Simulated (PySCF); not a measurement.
**HNO2 (nitrous acid): FCI/STO-3G**

What is the energy change on altering one bond length of HNO2 (nitrous acid) at FCI/STO-3G? Input form: a Python script.

Program for the calculation: PySCF 2.14.0.

7 further runs of the same task are left out: 7 set aside as unsound or not needed.

**Experimental background.**

Nitrous acid has planar trans and cis conformers, which need separate calculations. For the ideal gas at 0 K, a reference work gives formation enthalpies from the elements of $-17.37 \pm 0.32$ kcal/mol (trans) and $-16.85 \pm 0.32$ kcal/mol (cis) [1]. Another compilation gives $-78.66$ and $-76.57$ kJ/mol, respectively, for the gas [2]; these fit room temperature rather than 0 K, since the thermal shift makes the formation enthalpy more negative by roughly 6 kJ/mol. Both place trans lower, by $0.52$ kcal/mol [1] and $2.09$ kJ/mol [2]. Zero-point energy makes the 0 K formation enthalpies less negative than static reaction energies, by roughly 5 kcal/mol. The total dipole moment of the gas-phase cis conformer is compiled as $1.423$ D [4].

Infrared spectra were taken at 11 K in solid argon, on material sublimed from electron-irradiated ice and redeposited with the argon; both conformers were identified by comparison with literature band positions [3]. The trans lines include the O–H stretch at $3568.4$ cm$^{-1}$, the N=O stretch at $1688.1$ cm$^{-1}$ and, as the lower member of a close pair, the N–O–H bend at $1263.8$ cm$^{-1}$ [3]. For cis, the N=O stretch lies at $1632.8$ cm$^{-1}$ and the N–O stretch at $850.2$ cm$^{-1}$ [3]. These are anharmonic fundamentals of a molecule held in a matrix. A harmonic calculation should place the O–H stretch higher, by roughly 200 cm$^{-1}$, mostly through anharmonicity, with a smaller contribution from the lowering of this mode by argon.

Sources

[1] a printed reference work, on enthalpies of formation of small gas molecules
[2] a printed reference work, on thermochemical data and chemical exergy of inorganic compounds
[3] "VIZSLA -- Versatile Ice Zigzag Sublimation Setup for Laboratory Astrochemistry" (2021, arXiv:2107.00445)
[4] a printed reference work, on electric dipole moments of small molecules

This is context; the session makes no direct comparison.

### Step 1. Starting point

HNO2 has 4 atoms, charge 0, and is taken as a singlet. SMILES: `O=NO`. Geometry: relaxed at PBE0-D4/def2-TZVP.

Bond lengths: O1–N2 1.162 Å, N2–O3 1.397 Å, O3–H4 0.967 Å. Angles: O1–N2–O3 111.2°, N2–O3–H4 102.9°.

### Step 2. A single-point energy at FCI/STO-3G

File job.py:

```python
# nitrous acid
from pyscf import gto, mcscf
from pyscf import fci

system = gto.Mole()
system.atom = '''
O      0.781685     0.089252     2.716028
N      0.604996    -0.792551     0.713126
O     -0.685309     0.821388    -0.930974
H     -0.701353    -0.118089    -2.498180
'''
system.max_memory = 1860
system.basis = 'sto-3g'
system.verbose = 3
system.unit = 'bohr'
system.build()

hf = system.RHF()
hf.conv_tol = 1e-10
hf.kernel()
if not hf.converged:
    hf = hf.newton().run(hf.mo_coeff, hf.mo_occ)

cas = mcscf.CASCI(hf, hf.mo_coeff.shape[-1] - 3, (system.nelec[0] - 3, system.nelec[1] - 3))  # full CI above the frozen core
cas.fcisolver = fci.direct_spin0.FCI(system)  # even spin states alone
cas.kernel()
print('<S^2> = %.4f' % cas.fcisolver.spin_square(cas.ci, cas.ncas, cas.nelecas)[0])
energy = cas.e_tot
print('E = %.10f Eh' % energy)
```

The run is started by

```bash
$ OMP_NUM_THREADS=1 python job.py
```

Log:

```text
converged SCF energy = -201.905001894839
CASCI E = -202.099080198308  E(CI) = -80.7995273036395  S^2 = 0.0000000
<S^2> = 0.0000
E = -202.0990801983 Eh
```

Wall time 11 s (1 thread of Arm Neoverse V2, shared host); peak memory 0.23 GiB.

### Step 3. The distorted shape at the same level

File job.py:

```python
from pyscf import gto, scf, mcscf
from pyscf import fci

mol = gto.Mole()
mol.atom = '''
O      0.794520     0.840800     3.969738
N      0.617831    -0.041003     1.966836
O     -0.672474     1.572936     0.322737
H     -0.701353    -0.118089    -2.498180
'''
mol.max_memory = 1860
mol.unit = 'bohr'
mol.verbose = 4
mol.basis = 'sto-3g'
mol.build()

mf = scf.RHF(mol)
mf.conv_tol = 1e-10
mf.kernel()
if not mf.converged:
    mf = mf.newton().run(mf.mo_coeff, mf.mo_occ)

cas = mcscf.CASCI(mf, mf.mo_coeff.shape[-1] - 3, (mol.nelec[0] - 3, mol.nelec[1] - 3))  # full CI above the frozen core
cas.fcisolver = fci.direct_spin0.FCI(mol)  # even spin states alone
cas.kernel()
print('<S^2> = %.4f' % cas.fcisolver.spin_square(cas.ci, cas.ncas, cas.nelecas)[0])
e_final = cas.e_tot
print('Final energy', e_final)
```

The run is started by

```bash
$ OMP_NUM_THREADS=1 python job.py
```

Log:

```text
PySCF version 2.14.0

[INPUT] num. atoms = 4
[INPUT] num. electrons = 24
[INPUT] charge = 0
[INPUT] spin (= nelec alpha-beta = 2S) = 0
[INPUT] symmetry False subgroup None
[INPUT] Mole.unit = bohr
[INPUT] Symbol           X                Y                Z      unit          X                Y                Z       unit  Magmom
[INPUT]  1 O      0.420441877620   0.444932198942   2.100694882923 AA    0.794520000000   0.840800000000   3.969738000000 Bohr   0.0
[INPUT]  2 N      0.326942085400  -0.021697853179   1.040804788817 AA    0.617831000000  -0.041003000000   1.966836000000 Bohr   0.0
[INPUT]  3 O     -0.355857915736   0.832361885436   0.170785065521 AA   -0.672474000000   1.572936000000   0.322737000000 Bohr   0.0
[INPUT]  4 H     -0.371140024410  -0.062490007660  -1.321979924776 AA   -0.701353000000  -0.118089000000  -2.498180000000 Bohr   0.0

nuclear repulsion = 67.8474691863401
number of shells = 10
number of NR pGTOs = 48
number of NR cGTOs = 16
basis = sto-3g
ecp = {}

******** <class 'pyscf.scf.hf.RHF'> ********
method = RHF
initial guess = minao
damping factor = 0
level_shift factor = 0
DIIS = <class 'pyscf.scf.diis.CDIIS'>
diis_start_cycle = 1
diis_space = 8
diis_damp = 0
SCF conv_tol = 1e-10
SCF conv_tol_grad = None
SCF max_cycles = 50
direct_scf = True
direct_scf_tol = 1e-13
Set gradient conv threshold to 1e-05
Initial guess from minao.
init E= -201.906398720526
  HOMO = -0.200002827122603  LUMO = -0.0371352370176908  gap/eV = 4.43185
cycle= 1 E= -201.50888323204  delta_E= 0.398  |g|= 0.669  |ddm|= 2.98
  HOMO = -0.188213812772552  LUMO = 0.118132064271945  gap/eV = 8.33610
cycle= 2 E= -201.607734135455  delta_E= -0.0989  |g|= 0.506  |ddm|= 1.46
  HOMO = -0.294450792619606  LUMO = 0.10269847326135  gap/eV = 10.80698
cycle= 3 E= -201.690248023411  delta_E= -0.0825  |g|= 0.0851  |ddm|= 0.593
  HOMO = -0.307396849061891  LUMO = 0.131297026536915  gap/eV = 11.93747
cycle= 4 E= -201.693537013534  delta_E= -0.00329  |g|= 0.0385  |ddm|= 0.14
  HOMO = -0.325173762905224  LUMO = 0.14473867770892  gap/eV = 12.78697
cycle= 5 E= -201.695422741356  delta_E= -0.00189  |g|= 0.0147  |ddm|= 0.144
  HOMO = -0.319526559562584  LUMO = 0.139255359148598  gap/eV = 12.48409
cycle= 6 E= -201.69565372039  delta_E= -0.000231  |g|= 0.00429  |ddm|= 0.0565
  HOMO = -0.319553712705851  LUMO = 0.140360503205681  gap/eV = 12.51490
cycle= 7 E= -201.695676607645  delta_E= -2.29e-05  |g|= 0.00108  |ddm|= 0.0193
  HOMO = -0.31941785844051  LUMO = 0.140427629472743  gap/eV = 12.51303
cycle= 8 E= -201.695678530984  delta_E= -1.92e-06  |g|= 0.00035  |ddm|= 0.00533
  HOMO = -0.319422660602674  LUMO = 0.140567101178002  gap/eV = 12.51696
cycle= 9 E= -201.695678765445  delta_E= -2.34e-07  |g|= 9.71e-05  |ddm|= 0.002
  HOMO = -0.319414331374688  LUMO = 0.140571072379011  gap/eV = 12.51684
cycle= 10 E= -201.695678781305  delta_E= -1.59e-08  |g|= 2.25e-05  |ddm|= 0.000623
  HOMO = -0.319412099171779  LUMO = 0.140569180398758  gap/eV = 12.51673
cycle= 11 E= -201.695678781792  delta_E= -4.87e-10  |g|= 8.9e-06  |ddm|= 7.64e-05
  HOMO = -0.319410065553458  LUMO = 0.140567424441705  gap/eV = 12.51663
cycle= 12 E= -201.69567878185  delta_E= -5.84e-11  |g|= 1.84e-06  |ddm|= 2.97e-05
  HOMO = -0.319409527295727  LUMO = 0.140567258901013  gap/eV = 12.51661
Extra cycle  E= -201.695678781852  delta_E= -2.16e-12  |g|= 1.02e-06  |ddm|= 3.65e-06
converged SCF energy = -201.695678781852

******** <class 'pyscf.mcscf.casci.CASCI'> ********
CAS (9e+9e, 13o), ncore = 3, nvir = 0
natorb = False
canonicalization = True
sorting_mo_energy = False
******** <class 'pyscf.fci.direct_spin0.FCISolver'> ********
max. cycles = 100
conv_tol = 1e-10
davidson only = False
linear dependence = 1e-14
level shift = 0.001
max iter space = 12
nroots = 1
pspace_size = 400
spin = None
Density matrix diagonal elements [1.99287956 1.99172071 1.9895413  1.97492094 1.97235445 1.94273967
 1.92770735 1.73995651 1.85479499 0.36635541 0.13773556 0.08123204
 0.02806152]
CASCI converged
CASCI E = -201.990639905005  E(CI) = -78.6784184208096  S^2 = 0.0000000
<S^2> = 0.0000
Final energy -201.99063990500474
```

Wall time 16 s (1 thread of Arm Neoverse V2, shared host); peak memory 0.23 GiB.

### Step 4. Results

Level: FCI/STO-3G, 3 core orbitals frozen.

| quantity | value |
| --- | --- |
| first shape: total energy | -202.09908 Eh |
| first shape: dipole moment (Hartree–Fock density) | 1.62 D |
| first shape: HOMO energy (Hartree–Fock orbitals) | -9.06 eV |
| first shape: LUMO energy (Hartree–Fock orbitals) | 6.47 eV |
| first shape: HOMO–LUMO gap (Hartree–Fock orbitals) | 15.53 eV |
| first shape: correlation energy (3 core orbitals frozen) | -194.1 mEh |
| distorted shape: total energy | -201.99064 Eh |
| distorted shape: dipole moment (Hartree–Fock density) | 1.56 D |
| distorted shape: HOMO energy (Hartree–Fock orbitals) | -8.69 eV |
| distorted shape: LUMO energy (Hartree–Fock orbitals) | 3.83 eV |
| distorted shape: HOMO–LUMO gap (Hartree–Fock orbitals) | 12.52 eV |
| distorted shape: correlation energy (3 core orbitals frozen) | -295.0 mEh |
| energy change with the O3–H4 bond stretched from 0.967 to 1.741 Å | 2.951 eV |

With the O3–H4 bond stretched from 0.967 to 1.741 Å the energy rises by 2.95 eV (68 kcal/mol). The first shape isn't relaxed at this level, so the change isn't measured from a minimum. The minimal basis adds a large error of its own. Mulliken charges (first shape) of the mean-field density run from -0.24 on O3 to +0.22 on H4. Mulliken charges (distorted shape) of the mean-field density run from -0.11 on O1 to +0.11 on H4; they depend strongly on the basis.
